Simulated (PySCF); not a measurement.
# BF3: NMR shieldings

Wanted: NMR shieldings for BF3 (`FB(F)F`).

Computed with PySCF 2.14.0 and routines of our own; the level stands in each step. Atoms count from 0.

**Experimental background.**

Boron trifluoride is a planar molecule of $D_{3h}$ symmetry. A compiled B–F distance, obtained from electron diffraction and infrared data, is $1.313$ Å [8].

Compiled vibrational fundamentals for the isotopologue $^{10}$BF$_3$ are $888\ \mathrm{cm^{-1}}$ for $\nu_1$ ($A_1'$), $718\ \mathrm{cm^{-1}}$ for $\nu_2$ ($A_2''$), $1505\ \mathrm{cm^{-1}}$ for $\nu_3$ ($E'$) and $482\ \mathrm{cm^{-1}}$ for $\nu_4$ ($E'$) [6]. In absolute terms the boron mass matters most for $\nu_3$, which lies some $50\ \mathrm{cm^{-1}}$ lower in the more abundant $^{11}$BF$_3$, whereas $\nu_1$ leaves the boron atom at rest and is almost unaffected. Compared with a static calculation, vibrational averaging lengthens the bond by a few thousandths of an ångström, and anharmonicity places the fundamentals about 1–2 % below the harmonic wavenumbers.

The compiled enthalpy of formation of the gas from the elements is $-271.082\ \mathrm{kcal\,mol^{-1}}$ at 0 K [1] and $-1135.95 \pm 0.8\ \mathrm{kJ\,mol^{-1}}$ at 298.15 K [2]. The standard molar entropy of the gas at 298.15 K is given as $254.12\ \mathrm{J\,mol^{-1}\,K^{-1}}$ [5].

Compiled ionisation energies from ultraviolet photoelectron spectroscopy cover four bands. The first, assigned to $1a_2'$, has an adiabatic energy of $15.57 \pm 0.02$ eV and a vertical energy of $15.95 \pm 0.02$ eV [4]. In the same order, the values are $16.30 \pm 0.01$ and $16.67 \pm 0.01$ eV for $1e''$, $16.92 \pm 0.01$ and $17.14 \pm 0.01$ eV for $3e'$, and $18.98 \pm 0.01$ and $19.13 \pm 0.02$ eV for $1a_2''$ [4]. The assignment of the first three bands is disputed: another study gives them to $3e'$, $1a_2'$ and $1e''$, in that order [4]. The gap between adiabatic and vertical energies narrows from $0.38$ eV in the first band to $0.15$ eV in the last.

Vacuum-ultraviolet absorption was measured with synchrotron radiation on gas enriched in $^{10}$B, at pressures up to 101 kPa; the uncertainty of $\pm 0.25$ nm on each peak reflects the spectrometer resolution [3]. The absorption in this range is very weak. Peaks occur at $137.88$, $139.41$ and $140.76$ nm in one band, and at $154.56$, $157.37$ and $159.95$ nm in a second [3]. A third band has peaks at $193.97$, $195.59$, $197.04$, $198.62$, $200.16$, $201.70$ and $203.37$ nm, tentatively read as a vibrational series of a transition that changes the molecular symmetry [3]. Neighbouring peaks in this band are about $0.05$ eV apart; if the reading is right, they mark vibronic levels, and no single one gives the vertical excitation energy. At shorter wavelengths, earlier work quoted in the same paper found its longest-wavelength distinctive feature at 95 nm, with a peak cross section of 45 Mb [3].

The compiled average dipole polarizability of the ground state is $3.31 \times 10^{-24}\ \mathrm{cm^3}$ [7]. This is well above the usual electronic polarizability, about $2.4 \times 10^{-24}\ \mathrm{cm^3}$, and is unsuited to comparison with a purely electronic result.

Compiled nuclear magnetic resonance data give a $^{19}$F shift of $-131$ ppm relative to CFCl$_3$, a $^{11}$B shift of $10$ ppm relative to Et$_2$O·BF$_3$, and a one-bond $^{11}$B–$^{19}$F coupling of $15$ Hz [9].

Sources

[1] a printed reference work, on thermochemical data of barium, beryllium, bismuth, boron compounds
[2] a printed reference work, on standard thermochemical values of elements and compounds
[3] "High-resolution, vacuum-ultraviolet absorption spectrum of boron trifluoride" (2014, arXiv:1410.4737)
[4] a printed reference work, on ultraviolet photoelectron ionization energies of small molecules
[5] a printed reference work, on thermodynamic functions of common elements and compounds
[6] a printed reference work, on vibrational frequencies of planar XY3 molecules and ions
[7] a printed reference work, on average electric dipole polarizabilities of molecules
[8] a printed reference work, on gas-phase structures of small inorganic molecules
[9] a printed reference work, on NMR chemical shifts and coupling constants of heteronuclei

This is context; the session makes no direct comparison.

## 1. The starting structure

4 atoms, charge 0, multiplicity 1; geometry from: GFN2-xTB.

## 2. NMR shieldings: PBE0/pcJ-1, spin–orbit

The job: settings as JSON, then the geometry in Å.

```
{"job": {"xc": "PBE0", "basis": {"default": "pcJ-1"}, "rel": "so", "kind": "hnmr"}, "charge": 0, "multiplicity": 1}
F     -1.105591    -0.560885     0.700206
B      0.002599     0.001294     0.316704
F      1.144974    -0.474101     0.716906
F     -0.031747     1.038466    -0.467115
```

Level: PBE0/pcJ-1 GIAO NMR shielding, X2C with spin-orbit coupling, screened-nuclear two-electron part, Gaussian nuclei, gas phase.

On the command line:

```sh
> OMP_NUM_THREADS=1 python heavy_run.py task.json out
```

This one command runs all jobs of the session in turn.

What it wrote:

```text
spin-free SCF
coarse grid: 4344 points
cycle   1  E = -324.4022102472  dE =  4.843e-01  |g| = 7.212e-01  |ddm| = 1.753e+00
cycle   2  E = -324.3507933817  dE =  5.142e-02  |g| = 9.757e-01  |ddm| = 6.445e-01
cycle   3  E = -324.4788388544  dE = -1.280e-01  |g| = 1.502e-02  |ddm| = 3.576e-01
cycle   4  E = -324.4788674261  dE = -2.857e-05  |g| = 4.948e-03  |ddm| = 1.007e-02
cycle   5  E = -324.4788708721  dE = -3.446e-06  |g| = 5.316e-04  |ddm| = 2.890e-03
final grid: 46024 points
cycle   6  E = -324.5157536229  dE = -1.524e-04  |g| = 2.752e-03  |ddm| = 1.273e-02
cycle   7  E = -324.5157536960  dE = -7.317e-08  |g| = 1.991e-03  |ddm| = 1.510e-03
cycle   8  E = -324.5157541034  dE = -4.074e-07  |g| = 8.109e-04  |ddm| = 9.687e-04
cycle   9  E = -324.5157541900  dE = -8.660e-08  |g| = 1.194e-04  |ddm| = 3.254e-04
cycle  10  E = -324.5157541918  dE = -1.762e-09  |g| = 3.453e-05  |ddm| = 5.626e-05
converged SCF energy = -324.5157541918
two-component SCF
cycle   1  E = -324.5157463234  dE = -3.245e+02  |FDS-SDF| = 2.718e-02
cycle   2  E = -324.5157732403  dE = -2.692e-05  |FDS-SDF| = 1.456e-03
cycle   3  E = -324.5157739839  dE = -7.437e-07  |FDS-SDF| = 2.493e-04
cycle   4  E = -324.5157740206  dE = -3.668e-08  |FDS-SDF| = 8.685e-05
cycle   5  E = -324.5157740217  dE = -1.080e-09  |FDS-SDF| = 2.712e-05
converged, E = -324.5157740217

Field gradients (au) and densities at the nuclei (bohr^-3)
atom        Vxx        Vyy        Vzz        centre      nuclear mean
  0 F     -0.2370    -1.1691     1.4061        449.388        449.368
  1 B     -0.1279    -0.1280     0.2559         70.758         70.757
  2 F     -0.2368    -1.1689     1.4057        449.388        449.369
  3 F     -0.2370    -1.1689     1.4059        449.388        449.369

Core orbital energies (eV)
atom   shell        mean    spread

Shielding tensors (ppm)
atom      isotropic    diamagn.    paramagn.     s11        s22        s33       span
  0 F       309.64      465.24     -155.60     179.38     366.32     383.23     203.85
  1 B        93.00      193.76     -100.76      83.34      97.83      97.84      14.51
  2 F       309.66      465.23     -155.57     179.41     366.33     383.25     203.84
  3 F       309.68      465.57     -155.89     179.43     366.36     383.25     203.82
```

Wall time 6.2 s (1 thread of INTEL XEON PLATINUM 8581C at 2.30GHz, shared host); peak memory 0.6 GiB.

In short:

```
                       quantity      value
energy from spin-orbit coupling  0.0000 Eh
```

## 3. NMR shieldings: PBE0/pcJ-1, spin–orbit

The job: settings as JSON, then the geometry in Å.

```
{"job": {"xc": "PBE0", "basis": {"default": "pcJ-1"}, "rel": "so", "snso": false, "kind": "hnmr"}, "charge": 0, "multiplicity": 1}
F     -1.105591    -0.560885     0.700206
B      0.002599     0.001294     0.316704
F      1.144974    -0.474101     0.716906
F     -0.031747     1.038466    -0.467115
```

With the program's defaults for keys left out, this is: PBE0/pcJ-1 GIAO NMR shielding, X2C with spin-orbit coupling, one-electron part alone, Gaussian nuclei, gas phase.

What it wrote:

```text
spin-free SCF
coarse grid: 4344 points
cycle   1  E = -324.4022102472  dE =  4.843e-01  |g| = 7.212e-01  |ddm| = 1.753e+00
cycle   2  E = -324.3507933817  dE =  5.142e-02  |g| = 9.757e-01  |ddm| = 6.445e-01
cycle   3  E = -324.4788388544  dE = -1.280e-01  |g| = 1.502e-02  |ddm| = 3.576e-01
cycle   4  E = -324.4788674261  dE = -2.857e-05  |g| = 4.948e-03  |ddm| = 1.007e-02
cycle   5  E = -324.4788708721  dE = -3.446e-06  |g| = 5.316e-04  |ddm| = 2.890e-03
final grid: 46024 points
cycle   6  E = -324.5157536229  dE = -1.524e-04  |g| = 2.752e-03  |ddm| = 1.273e-02
cycle   7  E = -324.5157536960  dE = -7.317e-08  |g| = 1.991e-03  |ddm| = 1.510e-03
cycle   8  E = -324.5157541034  dE = -4.074e-07  |g| = 8.109e-04  |ddm| = 9.687e-04
cycle   9  E = -324.5157541900  dE = -8.660e-08  |g| = 1.194e-04  |ddm| = 3.254e-04
cycle  10  E = -324.5157541918  dE = -1.762e-09  |g| = 3.453e-05  |ddm| = 5.626e-05
converged SCF energy = -324.5157541918
two-component SCF
cycle   1  E = -324.5157411934  dE = -3.245e+02  |FDS-SDF| = 3.495e-02
cycle   2  E = -324.5157858245  dE = -4.463e-05  |FDS-SDF| = 1.877e-03
cycle   3  E = -324.5157870673  dE = -1.243e-06  |FDS-SDF| = 3.195e-04
cycle   4  E = -324.5157871292  dE = -6.191e-08  |FDS-SDF| = 8.484e-05
cycle   5  E = -324.5157871303  dE = -1.063e-09  |FDS-SDF| = 4.001e-05
converged, E = -324.5157871303

Field gradients (au) and densities at the nuclei (bohr^-3)
atom        Vxx        Vyy        Vzz        centre      nuclear mean
  0 F     -0.2370    -1.1691     1.4061        449.388        449.369
  1 B     -0.1279    -0.1280     0.2559         70.758         70.757
  2 F     -0.2368    -1.1689     1.4057        449.388        449.369
  3 F     -0.2370    -1.1689     1.4059        449.388        449.369

Core orbital energies (eV)
atom   shell        mean    spread

Shielding tensors (ppm)
atom      isotropic    diamagn.    paramagn.     s11        s22        s33       span
  0 F       309.74      465.24     -155.50     179.61     366.34     383.28     203.67
  1 B        93.15      193.76     -100.62      83.62      97.90      97.92      14.30
  2 F       309.76      465.23     -155.47     179.63     366.36     383.29     203.66
  3 F       309.78      465.57     -155.80     179.65     366.38     383.29     203.64
```

Run time: 6.2 s. Hardware: 1 thread of INTEL XEON PLATINUM 8581C at 2.30GHz, shared host; peak memory 0.6 GiB.

In short:

```
                       quantity      value
energy from spin-orbit coupling  0.0000 Eh
```

## 4. NMR shieldings: PBE0/pcJ-1, spin-free

The job: settings as JSON, then the geometry in Å.

```
{"job": {"xc": "PBE0", "basis": {"default": "pcJ-1"}, "rel": "sf", "kind": "hnmr"}, "charge": 0, "multiplicity": 1}
F     -1.105591    -0.560885     0.700206
B      0.002599     0.001294     0.316704
F      1.144974    -0.474101     0.716906
F     -0.031747     1.038466    -0.467115
```

Level: PBE0/pcJ-1 GIAO NMR shielding, spin-free X2C, Gaussian nuclei, gas phase.

What it wrote:

```text
spin-free SCF
coarse grid: 4344 points
cycle   1  E = -324.4022102472  dE =  4.843e-01  |g| = 7.212e-01  |ddm| = 1.753e+00
cycle   2  E = -324.3507933817  dE =  5.142e-02  |g| = 9.757e-01  |ddm| = 6.445e-01
cycle   3  E = -324.4788388544  dE = -1.280e-01  |g| = 1.502e-02  |ddm| = 3.576e-01
cycle   4  E = -324.4788674261  dE = -2.857e-05  |g| = 4.948e-03  |ddm| = 1.007e-02
cycle   5  E = -324.4788708721  dE = -3.446e-06  |g| = 5.316e-04  |ddm| = 2.890e-03
final grid: 46024 points
cycle   6  E = -324.5157536229  dE = -1.524e-04  |g| = 2.752e-03  |ddm| = 1.273e-02
cycle   7  E = -324.5157536960  dE = -7.317e-08  |g| = 1.991e-03  |ddm| = 1.510e-03
cycle   8  E = -324.5157541034  dE = -4.074e-07  |g| = 8.109e-04  |ddm| = 9.687e-04
cycle   9  E = -324.5157541900  dE = -8.660e-08  |g| = 1.194e-04  |ddm| = 3.254e-04
cycle  10  E = -324.5157541918  dE = -1.762e-09  |g| = 3.453e-05  |ddm| = 5.626e-05
converged SCF energy = -324.5157541918
check of the scalar solution
cycle   1  E = -324.5157541918  dE = -3.245e+02  |FDS-SDF| = 3.453e-05
cycle   2  E = -324.5157541917  dE =  6.099e-11  |FDS-SDF| = 4.206e-05
converged, E = -324.5157541917

Field gradients (au) and densities at the nuclei (bohr^-3)
atom        Vxx        Vyy        Vzz        centre      nuclear mean
  0 F     -0.2370    -1.1691     1.4061        449.388        449.368
  1 B     -0.1279    -0.1280     0.2559         70.758         70.757
  2 F     -0.2368    -1.1689     1.4057        449.388        449.368
  3 F     -0.2370    -1.1689     1.4059        449.388        449.369

Core orbital energies (eV)
atom   shell        mean    spread

Shielding tensors (ppm)
atom      isotropic    diamagn.    paramagn.     s11        s22        s33       span
  0 F       305.13      468.35     -163.22     174.41     362.09     378.88     204.48
  1 B        91.89      194.27     -102.39      81.75      96.95      96.97      15.22
  2 F       305.14      468.34     -163.19     174.43     362.10     378.90     204.47
  3 F       305.16      468.68     -163.51     174.46     362.13     378.90     204.45
```

Wall time 2.8 s (1 thread of INTEL XEON PLATINUM 8581C at 2.30GHz, shared host); peak memory 0.52 GiB.

## 5. NMR shieldings: PBE0/pcJ-1, spin-free

The job: settings as JSON, then the geometry in Å.

```
{"job": {"xc": "PBE0", "basis": {"default": "pcJ-1"}, "rel": "sf", "two": true, "kind": "hnmr"}, "charge": 0, "multiplicity": 1}
F     -1.105591    -0.560885     0.700206
B      0.002599     0.001294     0.316704
F      1.144974    -0.474101     0.716906
F     -0.031747     1.038466    -0.467115
```

Level: PBE0/pcJ-1 GIAO NMR shielding, X2C without spin-orbit coupling but with the spin-dependent field terms, Gaussian nuclei, gas phase.

What it wrote:

```text
spin-free SCF
coarse grid: 4344 points
cycle   1  E = -324.4022102472  dE =  4.843e-01  |g| = 7.212e-01  |ddm| = 1.753e+00
cycle   2  E = -324.3507933817  dE =  5.142e-02  |g| = 9.757e-01  |ddm| = 6.445e-01
cycle   3  E = -324.4788388544  dE = -1.280e-01  |g| = 1.502e-02  |ddm| = 3.576e-01
cycle   4  E = -324.4788674261  dE = -2.857e-05  |g| = 4.948e-03  |ddm| = 1.007e-02
cycle   5  E = -324.4788708721  dE = -3.446e-06  |g| = 5.316e-04  |ddm| = 2.890e-03
final grid: 46024 points
cycle   6  E = -324.5157536229  dE = -1.524e-04  |g| = 2.752e-03  |ddm| = 1.273e-02
cycle   7  E = -324.5157536960  dE = -7.317e-08  |g| = 1.991e-03  |ddm| = 1.510e-03
cycle   8  E = -324.5157541034  dE = -4.074e-07  |g| = 8.109e-04  |ddm| = 9.687e-04
cycle   9  E = -324.5157541900  dE = -8.660e-08  |g| = 1.194e-04  |ddm| = 3.254e-04
cycle  10  E = -324.5157541918  dE = -1.762e-09  |g| = 3.453e-05  |ddm| = 5.626e-05
converged SCF energy = -324.5157541918
two-component SCF
cycle   1  E = -324.5157541918  dE = -3.245e+02  |FDS-SDF| = 3.453e-05
cycle   2  E = -324.5157541917  dE =  6.111e-11  |FDS-SDF| = 4.206e-05
converged, E = -324.5157541917

Field gradients (au) and densities at the nuclei (bohr^-3)
atom        Vxx        Vyy        Vzz        centre      nuclear mean
  0 F     -0.2370    -1.1691     1.4061        449.388        449.368
  1 B     -0.1279    -0.1280     0.2559         70.758         70.757
  2 F     -0.2368    -1.1689     1.4057        449.388        449.368
  3 F     -0.2370    -1.1689     1.4059        449.388        449.369

Core orbital energies (eV)
atom   shell        mean    spread

Shielding tensors (ppm)
atom      isotropic    diamagn.    paramagn.     s11        s22        s33       span
  0 F       309.38      465.21     -155.83     178.74     366.20     383.21     204.47
  1 B        92.55      193.80     -101.25      82.43      97.61      97.62      15.19
  2 F       309.40      465.20     -155.80     178.77     366.22     383.22     204.45
  3 F       309.42      465.54     -156.12     178.79     366.25     383.23     204.44
```

It took 5.3 s on 1 thread of INTEL XEON PLATINUM 8581C at 2.30GHz, shared host; peak memory 0.6 GiB.

## 6. NMR shieldings: PBE0/pcJ-1, non-relativistic

The job: settings as JSON, then the geometry in Å.

```
{"job": {"xc": "PBE0", "basis": {"default": "pcJ-1"}, "rel": "nr", "kind": "hnmr"}, "charge": 0, "multiplicity": 1}
F     -1.105591    -0.560885     0.700206
B      0.002599     0.001294     0.316704
F      1.144974    -0.474101     0.716906
F     -0.031747     1.038466    -0.467115
```

Method: PBE0/pcJ-1 GIAO NMR shielding, non-relativistic, Gaussian nuclei, gas phase.

What it wrote:

```text
non-relativistic SCF
coarse grid: 4344 points
cycle   1  E = -324.1362268657  dE =  4.809e-01  |g| = 7.024e-01  |ddm| = 1.754e+00
cycle   2  E = -324.0878499121  dE =  4.838e-02  |g| = 9.514e-01  |ddm| = 6.318e-01
cycle   3  E = -324.2097833198  dE = -1.219e-01  |g| = 1.643e-02  |ddm| = 3.485e-01
cycle   4  E = -324.2098181110  dE = -3.479e-05  |g| = 5.243e-03  |ddm| = 1.099e-02
cycle   5  E = -324.2098220153  dE = -3.904e-06  |g| = 5.145e-04  |ddm| = 3.055e-03
final grid: 46024 points
cycle   6  E = -324.2453083195  dE = -1.500e-04  |g| = 2.720e-03  |ddm| = 1.271e-02
cycle   7  E = -324.2453084015  dE = -8.197e-08  |g| = 1.928e-03  |ddm| = 1.475e-03
cycle   8  E = -324.2453087777  dE = -3.762e-07  |g| = 8.161e-04  |ddm| = 9.508e-04
cycle   9  E = -324.2453088654  dE = -8.774e-08  |g| = 1.151e-04  |ddm| = 3.251e-04
cycle  10  E = -324.2453088670  dE = -1.645e-09  |g| = 3.301e-05  |ddm| = 5.466e-05
converged SCF energy = -324.2453088670
check of the scalar solution
cycle   1  E = -324.2453088670  dE = -3.242e+02  |FDS-SDF| = 3.301e-05
cycle   2  E = -324.2453088670  dE =  5.565e-11  |FDS-SDF| = 4.013e-05
converged, E = -324.2453088670

Field gradients (au) and densities at the nuclei (bohr^-3)
atom        Vxx        Vyy        Vzz        centre      nuclear mean
  0 F     -0.2353    -1.1662     1.4015        444.638        444.612
  1 B     -0.1280    -0.1280     0.2560         70.539         70.538
  2 F     -0.2351    -1.1660     1.4011        444.638        444.612
  3 F     -0.2353    -1.1660     1.4013        444.638        444.612

Core orbital energies (eV)
atom   shell        mean    spread

Shielding tensors (ppm)
atom      isotropic    diamagn.    paramagn.     s11        s22        s33       span
  0 F       305.24      468.22     -162.98     174.82     361.85     379.04     204.23
  1 B        91.95      194.24     -102.30      81.82      97.01      97.02      15.21
  2 F       305.25      468.21     -162.95     174.84     361.87     379.05     204.21
  3 F       305.27      468.55     -163.27     174.86     361.90     379.06     204.20
```

Run time: 2.5 s. Hardware: 1 thread of INTEL XEON PLATINUM 8581C at 2.30GHz, shared host; peak memory 0.52 GiB.

## 7. NMR shieldings: GIAO PBE0/pcJ-1, non-relativistic

The job: settings as JSON, then the geometry in Å.

```
{"job": {"xc": "PBE0", "basis": {"default": "pcJ-1"}, "rel": "ecp", "pop": false, "kind": "hnmr"}, "charge": 0, "multiplicity": 1}
F     -1.105591    -0.560885     0.700206
B      0.002599     0.001294     0.316704
F      1.144974    -0.474101     0.716906
F     -0.031747     1.038466    -0.467115
```

Method: GIAO PBE0/pcJ-1 NMR shielding, scalar-relativistic core potentials on the heavy atoms, no spin-orbit coupling, gas phase.

What it wrote:

```text
coarse grid: 4344 points
cycle   1  E = -324.1362985413  dE =  4.809e-01  |g| = 7.024e-01  |ddm| = 1.754e+00
cycle   2  E = -324.0879214280  dE =  4.838e-02  |g| = 9.514e-01  |ddm| = 6.318e-01
cycle   3  E = -324.2098551508  dE = -1.219e-01  |g| = 1.643e-02  |ddm| = 3.485e-01
cycle   4  E = -324.2098899414  dE = -3.479e-05  |g| = 5.243e-03  |ddm| = 1.098e-02
cycle   5  E = -324.2098938456  dE = -3.904e-06  |g| = 5.145e-04  |ddm| = 3.055e-03
final grid: 46024 points
cycle   6  E = -324.2453803087  dE = -1.500e-04  |g| = 2.720e-03  |ddm| = 1.271e-02
cycle   7  E = -324.2453803907  dE = -8.197e-08  |g| = 1.928e-03  |ddm| = 1.475e-03
cycle   8  E = -324.2453807669  dE = -3.762e-07  |g| = 8.161e-04  |ddm| = 9.508e-04
cycle   9  E = -324.2453808546  dE = -8.774e-08  |g| = 1.151e-04  |ddm| = 3.251e-04
cycle  10  E = -324.2453808563  dE = -1.647e-09  |g| = 3.301e-05  |ddm| = 5.466e-05
cycle  11  E = -324.2453808564  dE = -1.444e-10  |g| = 7.478e-06  |ddm| = 1.551e-05
converged SCF energy = -324.2453808564

GIAO shielding tensors (ppm)
atom      isotropic    diamagn.    paramagn.     s11        s22        s33       span
  0 F      305.239     468.217    -162.978    174.817    361.855    379.045    204.227
  1 B       91.949     194.245    -102.296     81.814     97.010     97.023     15.209
  2 F      305.257     468.206    -162.949    174.842    361.871    379.057    204.214
  3 F      305.275     468.546    -163.271    174.865    361.899    379.061    204.196
```

Run time: 2 s. Hardware: 1 thread of INTEL XEON PLATINUM 8581C at 2.30GHz, shared host; peak memory 0.53 GiB.

No atom here is heavy enough for this basis to carry a core potential, so the run is all-electron and non-relativistic.

## 8. Shieldings side by side

```
                                                          run     F2     F0     F3    B1   time
                               step 2, PBE0/pcJ-1, spin–orbit  309.7  309.6  309.7  93.0  6.2 s
     step 3, PBE0/pcJ-1, spin–orbit (one-electron part alone)  309.8  309.7  309.8  93.1  6.2 s
                                step 4, PBE0/pcJ-1, spin-free  305.1  305.1  305.2  91.9  2.8 s
step 5, PBE0/pcJ-1, spin-free with spin-dependent field terms  309.4  309.4  309.4  92.6  5.3 s
                         step 6, PBE0/pcJ-1, non-relativistic  305.3  305.2  305.3  92.0  2.5 s
                    step 7, GIAO PBE0/pcJ-1, non-relativistic  305.3  305.2  305.3  91.9    2 s
```

## 9. Summary of results

```
                                                                                  quantity                                      value
                          energy from spin-orbit coupling (step 2, PBE0/pcJ-1, spin–orbit)                                  0.0000 Eh
                                               shieldings (step 2, PBE0/pcJ-1, spin–orbit)  F0 309.6, B1 93.0, F2 309.7, F3 309.7 ppm
energy from spin-orbit coupling (step 3, PBE0/pcJ-1, spin–orbit (one-electron part alone))                                  0.0000 Eh
                     shieldings (step 3, PBE0/pcJ-1, spin–orbit (one-electron part alone))  F0 309.7, B1 93.1, F2 309.8, F3 309.8 ppm
                                                shieldings (step 4, PBE0/pcJ-1, spin-free)  F0 305.1, B1 91.9, F2 305.1, F3 305.2 ppm
                shieldings (step 5, PBE0/pcJ-1, spin-free with spin-dependent field terms)  F0 309.4, B1 92.6, F2 309.4, F3 309.4 ppm
                                         shieldings (step 6, PBE0/pcJ-1, non-relativistic)  F0 305.2, B1 92.0, F2 305.3, F3 305.3 ppm
                                    shieldings (step 7, GIAO PBE0/pcJ-1, non-relativistic)  F0 305.2, B1 91.9, F2 305.3, F3 305.3 ppm
```

In words: F2 (with its equivalent atoms) moves most between the runs, by 5 ppm; the labels say what changes from run to run.

Hardware used for the timed runs behind this: one thread of Intel Xeon Platinum 8581C. The machines were shared with other jobs.
